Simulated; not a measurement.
# H2S: energies up the ladder

Wanted for H2S: energies up the ladder.

Computed with an electronic-structure code (the levels named in each step, unless a step's input says otherwise).

**What was measured.**

For the gas, Raman spectroscopy puts the symmetric stretch ν₁ at 2602 cm⁻¹ at room temperature, in a natural fluid inclusion that also holds CH₄, CO₂ and N₂ [3]. Infrared absorption of H₂S diluted in SF₆ has its characteristic peak at 2625 cm⁻¹ [2]. The first is assigned to ν₁ but lies roughly 10 cm⁻¹ below the value of the isolated molecule, as expected for a dense gas mixture. The second is a maximum within the rotational structure, not a band origin, and does not separate the symmetric from the antisymmetric stretch.

In ice at 10 K, H₂S formed from SO₂ and H atoms absorbs at 2559 cm⁻¹ [1]. A small band at 1860 cm⁻¹ in the deuterium experiment is assigned to the D–S stretch of solid D₂S [1]. Both belong to molecules with neighbours, which lower the stretching frequency, so the gas values suit a free-molecule calculation better. Harmonic S–H frequencies should be expected roughly 4% above the measured fundamentals.

Photofragment excitation of jet-cooled H₂S in argon gives a single rovibronic line, 0₀₀–1₁₀ (upper–lower), at 71877.7 cm⁻¹, and a feature dominated by 1₁₀–0₀₀ at 71916.5 cm⁻¹ [4]. The rotationless band origin lies between them. These lines test energy differences between specific levels, not a vertical excitation energy.

Sources

[1] "Chemical pathways of SO2 with hydrogen atoms on interstellar ice analogues" (2024, arXiv:2411.09129)
[2] "Electrochemical and Infrared Absorption Spectroscopy Detection of SF6 Decomposition Products" (2017, doi:10.3390/s17112627)
[3] "Phase transitions in natural C-O-H-N-S fluid inclusions - implications for gas mixtures and the behavior of solid H2S at low temperatures" (2021, doi:10.1038/s41467-021-27269-6)
[4] "Rotational and nuclear-spin level dependent photodissociation dynamics of H2S" (2021, doi:10.1038/s41467-021-24782-6)

Compared below:

From a printed reference work, data compilation, for the gas of H2S: rotational constant 10.374 cm⁻¹.

NIST CCCBDB Release 22 (SRD 101), experimental dipoles reports, for the gas of H2S: dipole moment 0.977 D.

How close the calculation comes is told below.

## 1. The system as given

Bond lengths: S1–H2 1.327 Å, S1–H3 1.327 Å. Angles: H2–S1–H3 92.4°.

Structure file:

```xyz
3

S    -0.0028    0.0543   -0.0003
H    -0.9111   -0.9131   -0.0005
H     1.0013   -0.8131    0.0095
```

## 2. A rough first relaxation, PBE-D4/def2-SVP

This run stands in another session on the same molecule. It ended at:

```xyz
3

S    -0.0039    0.0753   -0.0004
H    -0.9275   -0.9245   -0.0005
H     1.0188   -0.8228    0.0096
```

## 3. Relaxation, PBE0-D4/def2-TZVPP

This run stands in another session on the same molecule. It ended at:

```xyz
3

S    -0.0032    0.0614   -0.0003
H    -0.9199   -0.9171   -0.0005
H     1.0105   -0.8162    0.0096
```

## 4. Frequencies, PBE0-D4/def2-TZVPP

input.yaml reads:

```yaml
crystal:
  periodic: [false, false, false]
  atoms:
    - { symbol: S, position_ang: [-0.00318139, 0.0613706, -0.00031713] }
    - { symbol: H, position_ang: [-0.91991642, -0.91711623, -0.00053865] }
    - { symbol: H, position_ang: [1.01051781, -0.81621438, 0.00956579] }
basis:
  gaussian: { orbitals: def2-TZVPP }
hamiltonian:
  xc: pbe0
  dispersion: d4
phonons: {}
```

Command:

```sh
> dft run input.yaml --threads 2 --pin off --max-ram 5120MiB --backend cpu --events-out ev --progress --plain --runs-dir out
```

What it wrote (excerpt; [...] marks lines left out):

```text
Warning: RAYON_NUM_THREADS=2 ignored (pool sized by the plan → 2); use --threads N
[...]
Functional definition: PBE0
[...]
433 factors; their error is unknown
[...]
mean field -10864.48424464 eV, -399.2624317786 hartree, gradient 7.6e-6 eV, S^2 0.000000; 0 other end points of the search recorded, 0 dependent functions left out
[...]
reference -10864.48426126 eV, -399.2624323893 hartree; 9, 9 occupied and 61, 61 virtual orbitals, 433 factors
[...]
433 factors; their error is unknown
[...]
mean field -10864.48418455 eV, -399.2624295704 hartree, gradient 1.1e-6 eV, S^2 0.000000; 0 other end points of the search recorded, 0 dependent functions left out
[...]
reference -10864.48420116 eV, -399.2624301808 hartree; 9, 9 occupied and 61, 61 virtual orbitals, 433 factors
[...]
433 factors; their error is unknown
mean field -10864.48418427 eV, -399.2624295601 hartree, gradient 1.1e-6 eV, S^2 0.000000; 0 other end points of the search recorded, 0 dependent functions left out
[...]
reference -10864.48420090 eV, -399.2624301711 hartree; 9, 9 occupied and 61, 61 virtual orbitals, 433 factors
[...]
433 factors; their error is unknown
[...]
mean field -10864.48420194 eV, -399.2624302095 hartree, gradient 2.7e-6 eV, S^2 0.000000; 0 other end points of the search recorded, 0 dependent functions left out
[...]
reference -10864.48421856 eV, -399.2624308200 hartree; 9, 9 occupied and 61, 61 virtual orbitals, 433 factors
[...]
433 factors; their error is unknown
mean field -10864.48419809 eV, -399.2624300680 hartree, gradient 2.9e-6 eV, S^2 0.000000; 0 other end points of the search recorded, 0 dependent functions left out
[...]
reference -10864.48421471 eV, -399.2624306788 hartree; 9, 9 occupied and 61, 61 virtual orbitals, 433 factors
[...]
433 factors; their error is unknown
mean field -10864.48422117 eV, -399.2624309160 hartree, gradient 6.5e-7 eV, S^2 0.000000; 0 other end points of the search recorded, 0 dependent functions left out
[...]
reference -10864.48423778 eV, -399.2624315265 hartree; 9, 9 occupied and 61, 61 virtual orbitals, 433 factors
[...]
433 factors; their error is unknown
mean field -10864.48422064 eV, -399.2624308965 hartree, gradient 1.0e-6 eV, S^2 0.000000; 0 other end points of the search recorded, 0 dependent functions left out
[...]
reference -10864.48423726 eV, -399.2624315074 hartree; 9, 9 occupied and 61, 61 virtual orbitals, 433 factors
Total energy: -10864.49644072 eV, -399.2628799762 hartree
Atom 0 at    -0.003181     0.061371    -0.000317 Å, force    -0.000064     0.001216    -0.000006 eV/Å
Atom 1 at    -0.919916    -0.917116    -0.000539 Å, force     0.000656    -0.000575     0.000006 eV/Å
Atom 2 at     1.010518    -0.816214     0.009566 Å, force    -0.000592    -0.000641    -0.000000 eV/Å
Dipole moment:     0.012142    -0.232419     0.001210 e Å
Vibrations: 1205.14 2726.43 2739.76 cm⁻¹, zero-point energy 0.413569 eV
```

Wall time 13 s (2 threads of Intel Xeon at 2.50GHz (Skylake/Cascade Lake), shared host); peak memory 0.12 GiB.

Harmonic frequencies (cm⁻¹; negative: imaginary): 1205, 2726, 2740.

## 5. Single point, PBE-D4/def2-TZVPP

Changes to input.yaml since step 4:

```diff
@@ -9,4 +9,3 @@
 hamiltonian:
-  xc: pbe0
+  xc: pbe
   dispersion: d4
-phonons: {}
```

Command:

```sh
> dft run input.yaml --threads 2 --pin off --max-ram 5120MiB --backend cpu --events-out ev --progress --plain --runs-dir out
```

What it wrote:

```text
Warning: RAYON_NUM_THREADS=2 ignored (pool sized by the plan → 2); use --threads N
Engine: dft, x86_64-unknown-linux-gnu
Functional definition: PBE
  parameter kappa = 0.804
  parameter beta = 0.06672455060314922
  exchange = pbe_x(kappa = kappa, mu = beta*pi^2/3)
  correlation = pbe_c(beta = beta)
402 factors; their error is unknown
mean field evaluation 1: about -10862.7867 eV, gradient 1.6e1 eV
mean field evaluation 2: about -10862.7996 eV, gradient 1.8e1 eV
mean field evaluation 4: about -10863.5448 eV, gradient 8.1e-1 eV
mean field evaluation 8: about -10863.5425 eV, gradient 9.2e-4 eV
mean field -10863.54245988 eV, -399.2278218272 hartree, gradient 3.3e-5 eV, S^2 0.000000; 0 other end points of the search recorded, 0 dependent functions left out
reference -10863.54248213 eV, -399.2278226448 hartree; 9, 9 occupied and 61, 61 virtual orbitals, 402 factors
Total energy: -10863.55751892 eV, -399.2283752365 hartree
```

Run time: 1.6 s. Hardware: 2 threads of Intel Xeon at 2.50GHz (Skylake/Cascade Lake), shared host; peak memory 0.087 GiB.

## 6. Single point, r2SCAN-D4/def2-TZVPP

Changes to input.yaml since step 5:

```diff
@@ -9,3 +9,3 @@
 hamiltonian:
-  xc: pbe
+  xc: r2scan
   dispersion: d4
```

Command:

```sh
> dft run input.yaml --threads 2 --pin off --max-ram 5120MiB --backend cpu --events-out ev --progress --plain --runs-dir out
```

What it wrote:

```text
Warning: RAYON_NUM_THREADS=2 ignored (pool sized by the plan → 2); use --threads N
[... 1 set-up line as earlier in the session ...]
Functional definition: r2SCAN
  parameter k0 = 0.174
  parameter k1 = 0.065
  parameter a1 = 4.9479
  exchange = r2scan_x(k0 = k0, k1 = k1, a1 = a1)
  correlation = r2scan_c
402 factors; their error is unknown
mean field evaluation 1: about -10866.9733 eV, gradient 1.4e1 eV
mean field evaluation 2: about -10867.1254 eV, gradient 1.4e1 eV
mean field evaluation 4: about -10867.5293 eV, gradient 5.8e-1 eV
mean field evaluation 8: about -10867.5247 eV, gradient 8.5e-4 eV
mean field -10867.52472839 eV, -399.3741674956 hartree, gradient 2.2e-5 eV, S^2 0.000000; 0 other end points of the search recorded, 0 dependent functions left out
reference -10867.52473509 eV, -399.3741677416 hartree; 9, 9 occupied and 61, 61 virtual orbitals, 402 factors
Total energy: -10867.52808332 eV, -399.3742907868 hartree
```

Run time: 3.2 s. Hardware: 2 threads of Intel Xeon at 2.50GHz (Skylake/Cascade Lake), shared host; peak memory 0.092 GiB.

## 7. Single point, B3LYP-D4/def2-TZVPP

Changes to input.yaml since step 6:

```diff
@@ -9,3 +9,3 @@
 hamiltonian:
-  xc: r2scan
+  xc: { name: B3LYP }
   dispersion: d4
```

Command:

```sh
> dft run input.yaml --threads 2 --pin off --max-ram 5120MiB --backend cpu --events-out ev --progress --plain --runs-dir out
```

What it wrote:

```text
Warning: RAYON_NUM_THREADS=2 ignored (pool sized by the plan → 2); use --threads N
[... 1 set-up line as earlier in the session ...]
Functional definition: B3LYP
  parameter a0 = 0.2
  parameter ax = 0.72
  parameter ac = 0.81
  exchange = (1 - a0 - ax)*slater_x + ax*b88_x + a0*exact_x
  correlation = (1 - ac)*vwn_rpa_c + ac*lyp_c
414 factors; their error is unknown
mean field evaluation 1: about -10868.4361 eV, gradient 1.4e1 eV
mean field evaluation 2: about -10868.5627 eV, gradient 1.4e1 eV
mean field evaluation 4: about -10868.9484 eV, gradient 4.0e-1 eV
mean field evaluation 8: about -10868.9556 eV, gradient 6.7e-4 eV
mean field -10868.95562113 eV, -399.4267518339 hartree, gradient 4.0e-6 eV, S^2 0.000000; 0 other end points of the search recorded, 0 dependent functions left out
reference -10868.95577883 eV, -399.4267576291 hartree; 9, 9 occupied and 61, 61 virtual orbitals, 414 factors
Total energy: -10868.98021404 eV, -399.4276556067 hartree
```

Wall time 2.4 s (2 threads of Intel Xeon at 2.50GHz (Skylake/Cascade Lake), shared host); peak memory 0.097 GiB.

## 8. Single point, wB97M-V/def2-TZVPP

Changes to input.yaml since step 7:

```diff
@@ -9,3 +9,2 @@
 hamiltonian:
-  xc: { name: B3LYP }
-  dispersion: d4
+  xc: { name: wB97M-V }
```

Command:

```sh
> dft run input.yaml --threads 2 --pin off --max-ram 5120MiB --backend cpu --events-out ev --progress --plain --runs-dir out
```

What it wrote (excerpt; [...] marks lines left out):

```text
Warning: RAYON_NUM_THREADS=2 ignored (pool sized by the plan → 2); use --threads N
[...]
Functional definition: wB97M-V
[...]
  gx(w, u) = 1 - cx + cx01*u + cx10*w
  gss(w, u) = css00 + css04*u^4 + css10*w + css20*w^2 + css43*w^4*u^3
  gos(w, u) = cos00 + cos10*w + (cos20 + cos21*u)*w^2 + (cos60 + cos61*u)*w^6
[...]
      + integral(e_c_pw_mod_opposite_spin*gos(b97_w_opposite, b97_u_opposite)) + vv10(b, c)
409 factors; their error is unknown
87 factors; integrals over basis functions are off by at most 4.4e-5 eV
[...]
mean field -10867.51066873 eV, -399.3736508126 hartree, gradient 7.7e-6 eV, S^2 0.000000; 0 other end points of the search recorded, 0 dependent functions left out
reference -10867.51069690 eV, -399.3736518477 hartree; 9, 9 occupied and 61, 61 virtual orbitals, 409 factors
Total energy: -10867.51069690 eV, -399.3736518477 hartree
```

It took 5 s on 2 threads of Intel Xeon at 2.50GHz (Skylake/Cascade Lake), shared host; peak memory 0.12 GiB.

## 9. Single point, B2PLYP/def2-TZVPP

Changes to input.yaml since step 8:

```diff
@@ -9,2 +9,2 @@
 hamiltonian:
-  xc: { name: wB97M-V }
+  xc: { name: B2PLYP }
```

Command:

```sh
> dft run input.yaml --threads 2 --pin off --max-ram 5120MiB --backend cpu --events-out ev --progress --plain --runs-dir out
```

What it wrote (excerpt; [...] marks lines left out):

```text
Warning: RAYON_NUM_THREADS=2 ignored (pool sized by the plan → 2); use --threads N
[...]
Functional definition: B2PLYP
[...]
386 factors; integrals over basis functions are off by at most 7.9e-4 eV
[...]
mean field -10863.10121076 eV, -399.2116062210 hartree, gradient 3.7e-6 eV, S^2 0.000000; 0 other end points of the search recorded, 0 dependent functions left out
5 core orbitals not correlated: weight in the atoms' cores, before any rotation towards them, 1.000 or more for the frozen orbitals, at most 0.000 for the correlated occupied ones
reference -10863.10131064 eV, -399.2116098915 hartree; 4, 4 occupied and 61, 61 virtual orbitals, 386 factors
second order -6.35668934 eV of doubles, -0.00000000 eV of singles
Total energy: -10864.81761676 eV, -399.2746829782 hartree
```

It took 3.6 s on 2 threads of Intel Xeon at 2.50GHz (Skylake/Cascade Lake), shared host; peak memory 0.092 GiB.

## 10. Single point, LDA/def2-TZVPP

Changes to input.yaml since step 9:

```diff
@@ -9,2 +9,2 @@
 hamiltonian:
-  xc: { name: B2PLYP }
+  xc: lda
```

Command:

```sh
> dft run input.yaml --threads 2 --pin off --max-ram 5120MiB --backend cpu --events-out ev --progress --plain --runs-dir out
```

What it wrote:

```text
Warning: RAYON_NUM_THREADS=2 ignored (pool sized by the plan → 2); use --threads N
[... 1 set-up line as earlier in the session ...]
Functional definition: SPW92
  exchange = slater_x
  correlation = pw_c
402 factors; their error is unknown
mean field evaluation 1: about -10829.4499 eV, gradient 1.7e1 eV
mean field evaluation 2: about -10829.3554 eV, gradient 2.1e1 eV
mean field evaluation 4: about -10830.3044 eV, gradient 9.6e-1 eV
mean field evaluation 8: about -10830.3032 eV, gradient 1.1e-3 eV
mean field -10830.30320179 eV, -398.0063016226 hartree, gradient 1.5e-5 eV, S^2 0.000000; 0 other end points of the search recorded, 0 dependent functions left out
reference -10830.30322263 eV, -398.0063023885 hartree; 9, 9 occupied and 61, 61 virtual orbitals, 402 factors
Total energy: -10830.30322263 eV, -398.0063023885 hartree
```

It took 1.3 s on 2 threads of Intel Xeon at 2.50GHz (Skylake/Cascade Lake), shared host; peak memory 0.085 GiB.

## 11. Single point, PBE0-D4/def2-SVP

Changes to input.yaml since step 10:

```diff
@@ -7,4 +7,5 @@
 basis:
-  gaussian: { orbitals: def2-TZVPP }
+  gaussian: { orbitals: def2-SVP }
 hamiltonian:
-  xc: lda
+  xc: pbe0
+  dispersion: d4
```

Command:

```sh
> dft run input.yaml --threads 2 --pin off --max-ram 5120MiB --backend cpu --events-out ev --progress --plain --runs-dir out
```

What it wrote:

```text
Warning: RAYON_NUM_THREADS=2 ignored (pool sized by the plan → 2); use --threads N
[... 2 set-up lines as earlier in the session ...]
  parameter a = 0.25
[... 2 set-up lines as earlier in the session ...]
  exchange = (1 - a)*pbe_x(kappa = kappa, mu = beta*pi^2/3) + a*exact_x
[... 1 set-up line as earlier in the session ...]
266 factors; integrals over basis functions are off by at most 8.9e-4 eV
mean field evaluation 1: about -10860.3746 eV, gradient 9.0e0 eV
mean field evaluation 2: about -10860.4817 eV, gradient 7.2e0 eV
mean field evaluation 4: about -10860.6158 eV, gradient 1.4e-1 eV
mean field evaluation 8: about -10860.6147 eV, gradient 2.3e-4 eV
mean field -10860.61472644 eV, -399.1202296077 hartree, gradient 1.7e-5 eV, S^2 0.000000; 0 other end points of the search recorded, 0 dependent functions left out
reference -10860.61474050 eV, -399.1202301243 hartree; 9, 9 occupied and 19, 19 virtual orbitals, 266 factors
Total energy: -10860.62691996 eV, -399.1206777111 hartree
```

Run time: 1.3 s. Hardware: 2 threads of Intel Xeon at 2.50GHz (Skylake/Cascade Lake), shared host; peak memory 0.074 GiB.

## 12. Single point, PBE-D4/def2-SVP

Changes to input.yaml since step 11:

```diff
@@ -9,3 +9,3 @@
 hamiltonian:
-  xc: pbe0
+  xc: pbe
   dispersion: d4
```

Command:

```sh
> dft run input.yaml --threads 2 --pin off --max-ram 5120MiB --backend cpu --events-out ev --progress --plain --runs-dir out
```

What it wrote (excerpt; [...] marks lines left out):

```text
Warning: RAYON_NUM_THREADS=2 ignored (pool sized by the plan → 2); use --threads N
[... 6 set-up lines as earlier in the session ...]
321 factors; their error is unknown
mean field evaluation 1: about -10859.2229 eV, gradient 1.1e1 eV
mean field evaluation 2: about -10859.3170 eV, gradient 1.1e1 eV
mean field evaluation 4: about -10859.6261 eV, gradient 4.1e-1 eV
mean field evaluation 8: about -10859.6076 eV, gradient 2.8e-4 eV
mean field -10859.60764399 eV, -399.0832200103 hartree, gradient 3.5e-6 eV, S^2 0.000000; 0 other end points of the search recorded, 0 dependent functions left out
reference -10859.60766249 eV, -399.0832206902 hartree; 9, 9 occupied and 19, 19 virtual orbitals, 321 factors
Total energy: -10859.62269928 eV, -399.0837732819 hartree
```

It took 1.2 s on 2 threads of Intel Xeon at 2.50GHz (Skylake/Cascade Lake), shared host; peak memory 0.077 GiB.

## 13. Single point, CCSD(T)/def2-TZVPP

Changes to input.yaml since step 12:

```diff
@@ -7,5 +7,4 @@
 basis:
-  gaussian: { orbitals: def2-SVP }
-hamiltonian:
-  xc: pbe
-  dispersion: d4
+  gaussian: { orbitals: def2-TZVPP }
+correlation:
+  method: ccsd_t
```

Command:

```sh
> dft run input.yaml --threads 2 --pin off --max-ram 5120MiB --backend cpu --events-out ev --progress --plain --runs-dir out
```

What it wrote (excerpt; [...] marks lines left out):

```text
Warning: RAYON_NUM_THREADS=2 ignored (pool sized by the plan → 2); use --threads N
[...]
Functional definition: HF
[...]
386 factors; integrals over basis functions are off by at most 7.9e-4 eV
[...]
mean field -10849.38802485 eV, -398.7076559340 hartree, gradient 1.3e-6 eV, S^2 0.000000; 0 other end points of the search recorded, 0 dependent functions left out
5 core orbitals not correlated: weight in the atoms' cores, before any rotation towards them, 1.000 or more for the frozen orbitals, at most 0.000 for the correlated occupied ones
reference -10849.38802485 eV, -398.7076559340 hartree; 4, 4 occupied and 61, 61 virtual orbitals, 386 factors
second order -5.20096760 eV of doubles, -0.00000000 eV of singles
cycle   1  -5.68438635 eV  change   -4.8e-1 eV  update   4.9e-2
[...]
cycle   8  -5.86281243 eV  change    2.6e-6 eV  update   5.9e-6
perturbative correction -0.21789630 eV, -0.0080075413 hartree
Total energy: -10855.46873358 eV, -398.9311178579 hartree
```

Run time: 4.3 s. Hardware: 2 threads of Intel Xeon at 2.50GHz (Skylake/Cascade Lake), shared host; peak memory 0.14 GiB.

## 14. Single point, CCSD(T)/def2-QZVPP

Changes to input.yaml since step 13:

```diff
@@ -7,3 +7,3 @@
 basis:
-  gaussian: { orbitals: def2-TZVPP }
+  gaussian: { orbitals: def2-QZVPP.json }
 correlation:
```

Command:

```sh
> dft run input.yaml --threads 2 --pin off --max-ram 5120MiB --backend cpu --events-out ev --progress --plain --runs-dir out
```

What it wrote (excerpt; [...] marks lines left out):

```text
Warning: RAYON_NUM_THREADS=2 ignored (pool sized by the plan → 2); use --threads N
[...]
[... 1 set-up line as earlier in the session ...]
[...]
760 factors; integrals over basis functions are off by at most 1.3e-3 eV
[...]
mean field -10849.70882989 eV, -398.7194453017 hartree, gradient 7.9e-6 eV, S^2 0.000000; 0 other end points of the search recorded, 0 dependent functions left out
5 core orbitals not correlated: weight in the atoms' cores, before any rotation towards them, 1.000 or more for the frozen orbitals, at most 0.000 for the correlated occupied ones
reference -10849.70882989 eV, -398.7194453017 hartree; 4, 4 occupied and 121, 121 virtual orbitals, 760 factors
second order -5.64270379 eV of doubles, -0.00000000 eV of singles
cycle   1  -6.06059499 eV  change   -4.2e-1 eV  update   4.9e-2
[...]
cycle   8  -6.24004602 eV  change   -9.4e-7 eV  update   6.4e-6
perturbative correction -0.25737151 eV, -0.0094582284 hartree
Total energy: -10856.20624742 eV, -398.9582209918 hartree
```

Wall time 15 s (2 threads of Intel Xeon at 2.50GHz (Skylake/Cascade Lake), shared host); peak memory 0.47 GiB.

## 15. Extrapolation to the basis-set limit

CCSD(T)/CBS estimate, frozen core: CCSD(T) correlation extrapolated, from def2-TZVPP and def2-QZVPP: mean field -10849.7530 eV, total -10856.5591 eV. The exponents are 7.88 (mean field) and 2.97 (correlation).

## 16. Geometries side by side

| level | S1–H2 (Å) | S1–H3 (Å) | rotational constants (MHz) | dipole (D) | highest frequency (cm⁻¹) | CPU time |
| --- | --- | --- | --- | --- | --- | --- |
| PBE0-D4/def2-TZVPP | 1.3408 | 1.3408 | 308620, 268380, 143550 | 1.12 | 2740 | 9.2 s |

Constants are for the commonest isotopes at the equilibrium geometry; times are CPU times of the relaxations.

## 17. Total energies

| level | energy (eV) | CPU time |
| --- | --- | --- |
| PBE-D4/def2-TZVPP | -10863.5575 | 1.2 s |
| r2SCAN-D4/def2-TZVPP | -10867.5281 | 2.5 s |
| B3LYP-D4/def2-TZVPP | -10868.9802 | 1.5 s |
| wB97M-V/def2-TZVPP | -10867.5107 | 4.4 s |
| B2PLYP/def2-TZVPP | -10864.8176 | 2.5 s |
| LDA/def2-TZVPP | -10830.3032 | 0.87 s |
| PBE0-D4/def2-SVP | -10860.6269 | 0.87 s |
| PBE-D4/def2-SVP | -10859.6227 | 0.79 s |
| CCSD(T)/def2-TZVPP | -10855.4687 | 2.7 s |
| CCSD(T)/def2-QZVPP | -10856.2062 | 15 s |
| CCSD(T)/CBS | -10856.5591 | - |

## 18. Results

```
                         quantity              value
      S1–H2 at PBE0-D4/def2-TZVPP            1.341 Å
      S1–H3 at PBE0-D4/def2-TZVPP            1.341 Å
frequencies at PBE0-D4/def2-TZVPP  1205 to 2740 cm⁻¹
            energy at CCSD(T)/CBS      -10856.559 eV
```

**Reading.** The geometry at PBE0-D4/def2-TZVPP gives a rotational constant A of 10.295 cm⁻¹ for the commonest isotopes; measured is 10.374 cm⁻¹ (a printed reference work, data compilation), a miss of -0.8 %. Ground-state constants hold zero-point motion. Against the measured dipole moment of H2S, 0.977 D (NIST CCCBDB Release 22 (SRD 101), experimental dipoles), the calculated 1.12 D is off by +14.4 %. That is PBE0-D4/def2-TZVPP. No mode is imaginary, so the geometry is a minimum. These totals serve in differences with atoms or fragments at the same level; alone they don't rank the methods.
